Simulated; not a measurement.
# CaSe: under pressure

This session takes CaSe and sets out to find the equilibrium cell, tighten the relaxation for response calculations and put it under pressure.

The COD entry's cell or inner coordinates are ideal or old and differ from later refinements, so a difference from it is no clean test against experiment.

Method: DFT LDA, scalar-relativistic, plane waves, PAW.

1 further run of the same task is left out (it didn't finish).

**Measured values to compare with.**

From a printed reference work, textbook, for a bulk crystal of CaSe: lattice constant a 5.924 Å.

How close the calculation comes is told below.

## 1. The starting structure

Symmetry: Fm-3m, No. 225, cubic system. The conventional cell has a = 5.912 Å, b = 5.912 Å, c = 5.912 Å, α = 90.00°, β = 90.00°, γ = 90.00°. Around Ca (site symmetry m-3m) lie 6 Se at 2.96 Å. Se (site symmetry m-3m) has 6 Ca at 2.96 Å as nearest neighbours.

Coordinates:

```xyz
2
Lattice="0.0000 2.9560 2.9560 2.9560 0.0000 2.9560 2.9560 2.9560 0.0000" Properties=species:S:1:pos:R:3 pbc="T T T"
Ca    0.0000    0.0000    0.0000
Se    2.9560    2.9560    2.9560
```

Source of the structure: the Crystallography Open Database.

## 2. Probe: one point at the start

File input.yaml:

```yaml
crystal:
  lattice:
    - [0.0, 2.956, 2.956]
    - [2.956, 0.0, 2.956]
    - [2.956, 2.956, 0.0]
  atoms:
    - { symbol: Ca, position: [0.0, 0.0, 0.0] }
    - { symbol: Se, position: [0.5, 0.5, 0.5] }
basis:
  ecutwfc: 420
kpoints:
  mp_grid: { grid: [6, 6, 6] }
hamiltonian:
  xc: lda
scf:
  occupations: { method: gaussian, width: 0.1 }
output:
  forces: true
  stress: true
  eigenvalues: true
```

Launch:

```bash
dft run input.yaml --threads 1 --pin off --max-ram 1228MiB --backend cpu --events-out ev --progress --plain --runs-dir out
```

Output (excerpt; [...] marks lines left out):

```text
[...]
SCF converged after 6 iterations
Free energy (F): -7160.058913 eV
[...]
E sigma→0 (E₀):  -7160.058913 eV
Fermi energy:    7.765894 eV
[...]
--- Forces (eV/Å), atoms counted from 1 ---
  atom   1  Ca    -0.00000000     0.00000000    -0.00000000
  atom   2  Se     0.00000000    -0.00000000     0.00000000
[...]
--- Stress (GPa, compression-positive) ---
       -3.111906      -0.000000       0.000000
        0.000000      -3.111906       0.000000
       -0.000000       0.000000      -3.111906
  P = ⅓ Tr σ = -3.1119 GPa (-31.119 kbar)
--- Band table (eV; the first three rows and the last of 16) ---
  k-point 0: bands = ["-39.2574", "-39.2574", "-39.2519", "-39.2519", "-39.2519", "-32.5411", "-13.7766", "-13.7766", "-13.7766", "-5.0445", "6.8285", "6.8285", "6.8285", "9.9224", "10.3836", "10.3836", "10.3836"]
[...]
```

Run time: 1.8 s. Hardware: 1 thread of an Arm CPU, shared host; peak memory 0.28 GiB.

Read-out: pressure -3.1 GPa, largest force 0.00 eV/Å, gap on this mesh 1.87 eV. The gap decides the next run's mesh: 8×8×8 points and a smearing of 0.02 eV.

## 3. The relaxation

File input.yaml:

```yaml
crystal:
  lattice:
    - [0.0, 2.956, 2.956]
    - [2.956, 0.0, 2.956]
    - [2.956, 2.956, 0.0]
  atoms:
    - { symbol: Ca, position: [0.0, 0.0, 0.0] }
    - { symbol: Se, position: [0.5, 0.5, 0.5] }
basis:
  ecutwfc: 420
kpoints:
  mp_grid: { grid: [8, 8, 8] }
hamiltonian:
  xc: lda
scf:
  occupations: { method: gaussian, width: 0.02 }
output:
  forces: true
  stress: true
  eigenvalues: true
  write_density: true
  write_potential: true
  elf: true
  volumetric_format: npy
relax:
  adjacent_minimum: "off"
  f_tol: 0.005
  max_steps: 80
  cell: { stress_tol: 0.05 }
```

Launch:

```bash
dft run input.yaml --threads 1 --pin off --max-ram 1228MiB --backend cpu --events-out ev --progress --plain --runs-dir out
```

Output:

```text
Warning: RAYON_NUM_THREADS=1 ignored (pool sized by the plan → 1); use --threads N
Engine: dft, aarch64-unknown-linux-gnu
Pseudopotentials: kind: paw
Pseudopotential: Ca, paw, valence charge 10, recommended cutoff 420 eV (normal), Ca.paw
Pseudopotential: Se, paw, valence charge 16, recommended cutoff 420 eV (normal), Se.paw
Functional definition: SPW92
  exchange = slater_x
  correlation = pw_c
Crystal: 2 atoms, lattice volume = 51.659 Å³
Basis set: ecut = 420 eV, 965 PW (Γ)
Bands: 17, of which v1, the nominal top of the filled ones, is band 13 counted from 1 (12 counted from 0)
Symmetry: 48 space group operations
Space group: Fm-3m (ITA 225), of the structure as read, at distance tolerance 3.7e-5 Å
k-points: 29 of 512
Non-local potential: Ca, projectors of the file, l = 0: 3, l = 1: 2, l = 2: 2
Non-local potential: Se, projectors of the file, l = 0: 2, l = 1: 2, l = 2: 3, l = 3: 1
PAW form: soft (Blöchl's): semilocal exchange-correlation on the pseudo side does not see the compensation charge
PAW frozen core: Ca, regenerated for the run's functional, and the local potential with it (the file was generated under x = pbe(κ = 0.804, μ = 0.2195149727645171), c = pbe(β = 0.06672455060314922))
PAW frozen core: Se, regenerated for the run's functional, and the local potential with it (the file was generated under x = pbe(κ = 0.804, μ = 0.2195149727645171), c = pbe(β = 0.06672455060314922))
PAW one-centre angular grid: Ca, 110 points (default); XC on 64 Gauss nodes
PAW one-centre angular grid: Se, 590 points (default); XC on 64 Gauss nodes
Initial density: superposition of atomic densities (neutral atoms: chi_scale 0, normalization atom), corrected by the library's trained network
Initial wavefunctions: pseudopotential atomic-orbital guess
Functional: x = slater, c = lda
SCF iter   1: F=—  HF=-7160.061413 eV  |F-HF|=—  |Δ(HF+E_count)|=         —  Δρ=4.73e-3  dr2=6.13e-3  ethr=1.77e-3  ⟨swp⟩=7.2  Hψ=2934  notcnv=0
preconditioner: auto → none  [insulator: Δε(μ)=1.859 eV  Ē_g=8.803 eV  σ=0.020 eV  W_gap=1.00  n_scr=14 (ndim 8)  ℏωp=14.6 eV  f_vac=0.000  D(μ)=0.00/eV (n_scr^D=0)  ε∞_Penn≈3.8]
SCF iter   2: F=—  HF=-7160.060085 eV  |F-HF|=—  |Δ(HF+E_count)|=   1.33e-3  Δρ=2.26e-3  dr2=1.26e-3  ethr=2.36e-5  ⟨swp⟩=2.9  Hψ=1068  notcnv=0
SCF iter   3: F=—  HF=-7160.059993 eV  |F-HF|=—  |Δ(HF+E_count)|=   9.20e-5  Δρ=5.28e-4  dr2=1.56e-4  ethr=4.85e-6  ⟨swp⟩=2.0  Hψ=656  notcnv=0
SCF iter   4: F=—  HF=-7160.059938 eV  |F-HF|=—  |Δ(HF+E_count)|=   5.48e-5  Δρ=1.19e-4  dr2=7.04e-6  ethr=6.02e-7  ⟨swp⟩=2.2  Hψ=831  notcnv=0
SCF iter   5: F=—  HF=-7160.059937 eV  |F-HF|=—  |Δ(HF+E_count)|=   1.44e-6  Δρ=1.78e-5  dr2=7.35e-8  ethr=2.71e-8  ⟨swp⟩=2.0  Hψ=870  notcnv=0
SCF iter   6: F=-7160.059937 eV  HF=-7160.059937 eV  |F-HF|=2.61e-9  |Δ(HF+E_count)|=   2.13e-8  Δρ=5.30e-6  dr2=6.88e-9  ethr=2.83e-10  ⟨swp⟩=5.1  Hψ=2801  notcnv=0
SCF 1 converged in 6 iterations: F = -7160.059937 eV  dr2 = 6.88e-9
relax step   1: F+E_penalty+E_count = -7160.05993675 eV  Δ(F+E_penalty+E_count) = +0.000e0 eV  max|allowed force component| = 9.861e-31 eV/Å  Δτ_max = 0.0000 Å  P = -3.122 GPa  Ω = 51.659 Å³  (6 SCF iters, dr2 threshold 1.00e-7 eV, accepted)
Crystal: 2 atoms, lattice volume = 47.372 Å³
Basis set: ecut = 420 eV, 941 PW (Γ)
Initial density: handed on by an earlier stage of this run
Initial wavefunctions: those handed on with the density
iter 1 solved again at ethr=7.56e-5 eV; its pass at ethr=3.10e-3 eV (dr2=1.96e-2 eV) is discarded
SCF iter   1: F=—  HF=-7160.094828 eV  |F-HF|=—  |Δ(HF+E_count)|=         —  Δρ=4.47e-3  dr2=1.96e-2  ethr=7.56e-5  ⟨swp⟩=1.0  Hψ=3093  notcnv=0
preconditioner: auto → none  [insulator: Δε(μ)=1.529 eV  Ē_g=9.011 eV  σ=0.020 eV  W_gap=1.00  n_scr=14 (ndim 8)  ℏωp=15.3 eV  f_vac=0.000  D(μ)=0.00/eV (n_scr^D=0)  ε∞_Penn≈3.9]
SCF iter   2: F=—  HF=-7160.087546 eV  |F-HF|=—  |Δ(HF+E_count)|=   7.28e-3  Δρ=2.01e-3  dr2=1.78e-3  ethr=7.54e-5  ⟨swp⟩=2.8  Hψ=847  notcnv=0
SCF iter   3: F=—  HF=-7160.086961 eV  |F-HF|=—  |Δ(HF+E_count)|=   5.86e-4  Δρ=8.18e-4  dr2=2.66e-4  ethr=6.86e-6  ⟨swp⟩=2.8  Hψ=960  notcnv=0
SCF iter   4: F=—  HF=-7160.086886 eV  |F-HF|=—  |Δ(HF+E_count)|=   7.50e-5  Δρ=1.39e-4  dr2=9.79e-6  ethr=1.02e-6  ⟨swp⟩=2.0  Hψ=564  notcnv=0
SCF iter   5: F=—  HF=-7160.086881 eV  |F-HF|=—  |Δ(HF+E_count)|=   4.88e-6  Δρ=2.53e-5  dr2=1.10e-7  ethr=7.69e-10  ⟨swp⟩=6.5  Hψ=3219  notcnv=0
SCF iter   6: F=-7160.086881 eV  HF=-7160.086881 eV  |F-HF|=4.45e-10  |Δ(HF+E_count)|=   4.55e-8  Δρ=1.54e-6  dr2=1.04e-9  ethr=4.21e-10  ⟨swp⟩=4.8  Hψ=2661  notcnv=0
SCF 2 converged in 6 iterations: F = -7160.086881 eV  dr2 = 1.04e-9
relax step   2: F+E_penalty+E_count = -7160.08688073 eV  Δ(F+E_penalty+E_count) = -2.694e-2 eV  max|allowed force component| = 8.793e-31 eV/Å  Δτ_max = 0.0000 Å  P = +1.487 GPa  Ω = 47.372 Å³  energy of the carried Pulay correction = +4.102e-4 eV  (6 SCF iters, dr2 threshold 2.00e-7 eV, accepted)
Crystal: 2 atoms, lattice volume = 48.675 Å³
iter 1 solved again at ethr=7.82e-6 eV; its pass at ethr=3.10e-3 eV (dr2=2.03e-3 eV) is discarded
SCF iter   1: F=—  HF=-7160.092895 eV  |F-HF|=—  |Δ(HF+E_count)|=         —  Δρ=1.41e-3  dr2=2.03e-3  ethr=7.82e-6  ⟨swp⟩=1.1  Hψ=3069  notcnv=0
preconditioner: auto → none  [insulator: Δε(μ)=1.759 eV  Ē_g=9.091 eV  σ=0.020 eV  W_gap=1.00  n_scr=14 (ndim 8)  ℏωp=15.1 eV  f_vac=0.000  D(μ)=0.00/eV (n_scr^D=0)  ε∞_Penn≈3.7]
SCF iter   2: F=—  HF=-7160.092139 eV  |F-HF|=—  |Δ(HF+E_count)|=   7.56e-4  Δρ=6.38e-4  dr2=1.89e-4  ethr=7.80e-6  ⟨swp⟩=2.1  Hψ=812  notcnv=0
SCF iter   3: F=—  HF=-7160.092079 eV  |F-HF|=—  |Δ(HF+E_count)|=   6.03e-5  Δρ=2.64e-4  dr2=2.90e-5  ethr=7.26e-7  ⟨swp⟩=2.5  Hψ=819  notcnv=0
SCF iter   4: F=—  HF=-7160.092071 eV  |F-HF|=—  |Δ(HF+E_count)|=   7.78e-6  Δρ=4.68e-5  dr2=1.22e-6  ethr=1.11e-7  ⟨swp⟩=1.9  Hψ=627  notcnv=0
SCF iter   5: F=-7160.092071 eV  HF=-7160.092071 eV  |F-HF|=4.13e-9  |Δ(HF+E_count)|=   5.11e-7  Δρ=8.63e-6  dr2=1.38e-8  ethr=7.69e-10  ⟨swp⟩=9.1  Hψ=4238  notcnv=0
SCF 3 converged in 5 iterations: F = -7160.092071 eV  dr2 = 1.38e-8
relax step   3: F+E_penalty+E_count = -7160.09207059 eV  Δ(F+E_penalty+E_count) = -5.190e-3 eV  max|allowed force component| = 1.131e-29 eV/Å  Δτ_max = 0.0000 Å  P = -0.142 GPa  Ω = 48.675 Å³  energy of the carried Pulay correction = +2.818e-4 eV  (5 SCF iters, dr2 threshold 2.00e-7 eV, accepted)
Crystal: 2 atoms, lattice volume = 48.559 Å³
iter 1 solved again at ethr=6.25e-8 eV; its pass at ethr=3.10e-3 eV (dr2=1.62e-5 eV) is discarded
SCF iter   1: F=—  HF=-7160.092142 eV  |F-HF|=—  |Δ(HF+E_count)|=         —  Δρ=1.22e-4  dr2=1.53e-5  ethr=6.25e-8  ⟨swp⟩=2.0  Hψ=2910  notcnv=0
preconditioner: auto → none  [insulator: Δε(μ)=1.712 eV  Ē_g=9.051 eV  σ=0.020 eV  W_gap=1.00  n_scr=14 (ndim 8)  ℏωp=15.1 eV  f_vac=0.000  D(μ)=0.00/eV (n_scr^D=0)  ε∞_Penn≈3.8]
SCF iter   2: F=—  HF=-7160.092136 eV  |F-HF|=—  |Δ(HF+E_count)|=   5.77e-6  Δρ=5.57e-5  dr2=1.40e-6  ethr=5.90e-8  ⟨swp⟩=2.0  Hψ=691  notcnv=0
SCF iter   3: F=—  HF=-7160.092135 eV  |F-HF|=—  |Δ(HF+E_count)|=   4.70e-7  Δρ=2.24e-5  dr2=2.06e-7  ethr=5.39e-9  ⟨swp⟩=2.7  Hψ=838  notcnv=0
SCF iter   4: F=-7160.092135 eV  HF=-7160.092135 eV  |F-HF|=5.55e-9  |Δ(HF+E_count)|=   6.46e-8  Δρ=3.78e-6  dr2=7.58e-9  ethr=1.93e-10  ⟨swp⟩=7.9  Hψ=2961  notcnv=0
SCF 4 converged in 4 iterations: F = -7160.092135 eV  dr2 = 7.58e-9
relax step   4: F+E_penalty+E_count = -7160.09213522 eV  Δ(F+E_penalty+E_count) = -6.463e-5 eV  max|allowed force component| = 3.287e-30 eV/Å  Δτ_max = 0.0000 Å  P = -0.005 GPa  Ω = 48.559 Å³  energy of the carried Pulay correction = +2.931e-4 eV  (4 SCF iters, dr2 threshold 5.01e-8 eV, accepted)
Initial wavefunctions: pseudopotential atomic-orbital guess (no wavefunctions were taken with the density)
iter 1 solved again at ethr=3.85e-7 eV; its pass at ethr=3.10e-3 eV (dr2=1.00e-4 eV) is discarded
SCF iter   1: F=—  HF=-7160.091856 eV  |F-HF|=—  |Δ(HF+E_count)|=         —  Δρ=4.14e-5  dr2=1.21e-7  ethr=3.85e-7  ⟨swp⟩=2.3  Hψ=3959  notcnv=0
eigensolver tolerance schedule: the retry pair's looser diagonalisation over-reported the residual by 829.88 of it (diagonalisation noise at 0.12 of the residual, at the tolerance the schedule requests for it); recorded, not acted on — ethr = c·dr2/N_el stays at c = 1.0e-1
preconditioner: auto → none  [insulator: Δε(μ)=1.715 eV  Ē_g=9.054 eV  σ=0.020 eV  W_gap=1.00  n_scr=14 (ndim 8)  ℏωp=15.1 eV  f_vac=0.000  D(μ)=0.00/eV (n_scr^D=0)  ε∞_Penn≈3.8]
SCF iter   2: F=—  HF=-7160.091854 eV  |F-HF|=—  |Δ(HF+E_count)|=   1.99e-6  Δρ=2.19e-5  dr2=4.88e-8  ethr=4.64e-10  ⟨swp⟩=2.0  Hψ=871  notcnv=0
SCF iter   3: F=—  HF=-7160.091855 eV  |F-HF|=—  |Δ(HF+E_count)|=   2.49e-8  Δρ=6.97e-6  dr2=7.68e-9  ethr=1.88e-10  ⟨swp⟩=2.0  Hψ=606  notcnv=0
SCF iter   4: F=—  HF=-7160.091855 eV  |F-HF|=—  |Δ(HF+E_count)|=   1.72e-9  Δρ=1.74e-6  dr2=6.77e-10  ethr=2.96e-11  ⟨swp⟩=2.6  Hψ=838  notcnv=0
SCF iter   5: F=-7160.091855 eV  HF=-7160.091855 eV  |F-HF|=0.00e0  |Δ(HF+E_count)|=  4.64e-11  Δρ=1.96e-7  dr2=5.53e-12  ethr=1.00e-12  ⟨swp⟩=4.0  Hψ=2347  notcnv=0
SCF 5 converged in 5 iterations: F = -7160.091855 eV  dr2 = 5.53e-12
relax step   5: F+E_penalty+E_count = -7160.09185451 eV  Δ(F+E_penalty+E_count) = +2.807e-4 eV  max|allowed force component| = 4.996e-30 eV/Å  Δτ_max = 0.0000 Å  P = -0.007 GPa  Ω = 48.559 Å³  stress off target by 6.78e-3 GPa  SCF on the basis re-selected at this cell (its energy is not comparable with the rows above)  (5 SCF iters)
basis re-selected at this cell: Δ(F+E_penalty+E_count) = +2.807e-4 eV, ΔP = -0.001 GPa vs the last step (what re-selecting the basis moved, of the pressure what is left beyond the Pulay correction that the steps carried, after the strain that the cell walked since its last selection, with what the two solves' SCF thresholds leave and, on support functions, any second-order correction that the steps lacked; it is no measure of the basis error at this ecutwfc). This SCF's stress stands 6.78e-3 GPa from its target on what of the cell is left free (relax.cell.stress_tol is 5.00e-2 GPa) and its largest allowed force component is 5.00e-30 eV/Å (relax.f_tol is 5.00e-3 eV/Å): within both
SCF converged after 5 iterations
Free energy (F): -7160.091855 eV
Harris-Foulkes:  -7160.091855 eV  (|F-HF|=0.00e0)
Internal energy: -7160.091855 eV  (E = F + TS)
E sigma→0 (E₀):  -7160.091855 eV
Fermi energy:    8.424694 eV
--- Per-component energies (eV) ---
  E_band       = -499.551515
  E_kinetic    = 400.142815
  E_local      = -3132.368693  (includes V_loc(G=0)·N_el)
  E_nonlocal   = -523.292992
  E_hartree    = 1439.249527
  E_xc         = -241.110372
  E_vxc        = -271.503326  (∫ρ·V_xc dr)
  E_paw        = -2642.497757  (= ΣΔE_a)
  E_vpaw       = 148.972307  (= ΣTr[D̂ρ^β])
  E_aug_tail   = -0.000622  (compensation charges beyond the density's cutoff)
  E_ewald      = -2462.714289
  E_core_change = 2.500528  (= ΣΔE_core)
  E_smearing   = -0.000000  (= −TS)
  E_closure    = 0.000000  (closes the sum)
  Σ components = -7160.091855   (vs F -7160.091855, Δ=0.00e0)
--- Forces (eV/Å), atoms counted from 1 ---
  atom   1  Ca    -0.00000000     0.00000000     0.00000000
  atom   2  Se    -0.00000000     0.00000000     0.00000000
  max |Σ_I F_I| component: 1.37e-29 eV/Å
--- Stress (GPa, compression-positive) ---
       -0.006782      -0.000000      -0.000000
       -0.000000      -0.006782      -0.000000
       -0.000000      -0.000000      -0.006782
  P = ⅓ Tr σ = -0.0068 GPa (-0.068 kbar)
--- Band table (eV; the first three rows and the last of 29) ---
  k-point 0: bands = ["-38.5816", "-38.5816", "-38.5751", "-38.5751", "-38.5751", "-31.6254", "-12.8732", "-12.8732", "-12.8732", "-4.5289", "7.5670", "7.5670", "7.5670", "11.0083", "11.0904", "11.0904", "11.0904"]
  k-point 1: bands = ["-38.5816", "-38.5816", "-38.5750", "-38.5750", "-38.5750", "-31.6238", "-12.8979", "-12.8746", "-12.8746", "-4.4191", "6.7222", "7.2846", "7.2846", "11.0628", "11.3229", "11.3229", "11.9909"]
  k-point 2: bands = ["-38.5816", "-38.5816", "-38.5750", "-38.5750", "-38.5750", "-31.6202", "-12.9565", "-12.8781", "-12.8781", "-4.1400", "5.3779", "6.7584", "6.7584", "11.1725", "11.8860", "11.8860", "13.3284"]
  k-point 28: bands = ["-38.5818", "-38.5815", "-38.5750", "-38.5750", "-38.5748", "-31.6113", "-12.9534", "-12.9534", "-12.9291", "-3.7646", "5.4153", "5.4153", "5.7160", "11.8761", "11.8761", "12.8477", "13.4152"]
--- Relaxed structure (4 steps of the walk, 4 accepted, 1 SCFs on fresh bases) ---
  F+E_penalty+E_count = -7160.09185451 eV   max|allowed force component| = 4.996e-30 eV/Å   (the final SCF, on the basis selected at the relaxed cell)
  cell:  # Å, volume = 48.5588 Å³
    - [-6.1144464394747095e-34, 2.895648909920976, 2.895648909920976]
    - [2.895648909920976, -1.3757504488818093e-33, 2.895648909920976]
    - [2.895648909920976, 2.895648909920976, 1.070028126908074e-33]
  atoms:
    - { symbol: Ca, position: [2.0360389297048897e-35, -1.900303001057826e-35, -2.1717748583500514e-35] }
    - { symbol: Se, position: [0.49999999999999994, 0.49999999999999994, 0.49999999999999994] }
```

Wall time 15 s (1 thread of an Arm CPU, shared host); peak memory 0.31 GiB.

Relaxation path:

```
step  E - E(step 1) (eV/cell)  largest force component (eV/Å)  pressure (GPa)  volume (Å³)
   1                   0.0000                          0.0000           -3.12        51.66
   2                  -0.0269                          0.0000            1.49        47.37
   3                  -0.0321                          0.0000           -0.14        48.67
   4                  -0.0322                          0.0000           -0.01        48.56
   5                  -0.0319                          0.0000           -0.01        48.56
```

Step 1 is the start. Step 5 repeats the geometry before it on a plane-wave basis chosen anew for that cell, so its energy need not be comparable with the rows above.

Lengths and angles in the start's conventional setting:

|  | before | after | change |
| --- | --- | --- | --- |
| a (Å) | 5.912 | 5.791 | -2.0 % |
| b (Å) | 5.912 | 5.791 | -2.0 % |
| c (Å) | 5.912 | 5.791 | -2.0 % |
| volume (Å³/atom) | 25.83 | 24.28 | -6.0 % |
| shortest distance (Å) | 2.956 | 2.896 | -2.0 % |
| space group (0.01 Å) | Fm-3m | Fm-3m | same |

The run keeps the 48 symmetry operations of the start, so it could not have lowered the symmetry.

Axes a, b and c in the maps are those of this run's conventional cell (a, b, c = 5.791, 5.791, 5.791 Å).

Density in a lattice plane of the grid's cell (edges 5.79 and 5.79 Å, at 0.000 of the third edge), which holds Ca and Se.

Ten even steps from ' ' (0.06 e/Å³) to '@' (37.91 e/Å³):
```
....                ..--++--..                ..
                                                
                                                
                                                
                                                
                                                
                                                
                                                
++--..                ......                ..--
@@##::              ..........              ::##
++--..                ......                ..--
                                                
                                                
                                                
                                                
                                                
                                                
                                                
....                ..--++--..                ..
......              ::##@@##::              ....
```
Columns run along the first of these edges and rows up along the second, over one cell in 24 and 20 even steps from the bottom left corner. Atoms in the plane (fractional): Ca at (0.00, 0.00), Ca at (0.50, 0.50), Se at (0.00, 0.50), Se at (0.50, 1.00).

ELF in the same plane.

Ten even steps from ' ' (0.04) to '@' (0.86):
```
@@@@@@%%--  --%%@@@@##==::==##@@@@%%--  --%%@@@@
@@@@@@++..  --##@@@@@@%%##%%@@@@@@##--  ..++@@@@
****==..    ::**%%@@@@@@@@@@@@@@%%**::    ..==**
            ..--**##%%%%%%%%%%##**--..          
--------::..  ..::--------------::..  ..::------
%%%%%%##**--..                      ..--**##%%%%
@@@@@@@@%%**::    ..==******==..    ::**%%@@@@@@
##%%@@@@@@##--  ..++@@@@@@@@@@++..  --##@@@@@@%%
::==##@@@@%%--  --%%@@@@@@@@@@%%--  --%%@@@@##==
  ::**%%@@%%--  ==@@@@@@%%@@@@@@==  --%%@@%%**::
::==##@@@@%%--  --%%@@@@@@@@@@%%--  --%%@@@@##==
##%%@@@@@@##--  ..++@@@@@@@@@@++..  --##@@@@@@%%
@@@@@@@@%%**::    ..==******==..    ::**%%@@@@@@
%%%%%%##**--..                      ..--**##%%%%
--------::..  ..::--------------::..  ..::------
            ..--**##%%%%%%%%%%##**--..          
****==..    ::**%%@@@@@@@@@@@@@@%%**::    ..==**
@@@@@@++..  --##@@@@@@%%##%%@@@@@@##--  ..++@@@@
@@@@@@%%--  --%%@@@@##==::==##@@@@%%--  --%%@@@@
%%@@@@@@==  --%%@@%%**::  ::**%%@@%%--  ==@@@@@@
```
Columns run along the first of these edges and rows up along the second, over one cell in 24 and 20 even steps from the bottom left corner. Atoms in the plane (fractional): Ca at (0.00, 0.00), Ca at (0.50, 0.50), Se at (0.00, 0.50), Se at (0.50, 1.00).

Both are smooth fields of the valence electrons: close to the nuclei they are not physical.

The highest ELF values outside the cores: 0.81 in the shell around Se, 1.0 Å from Se.

(Part 1 of 2 ends here.)
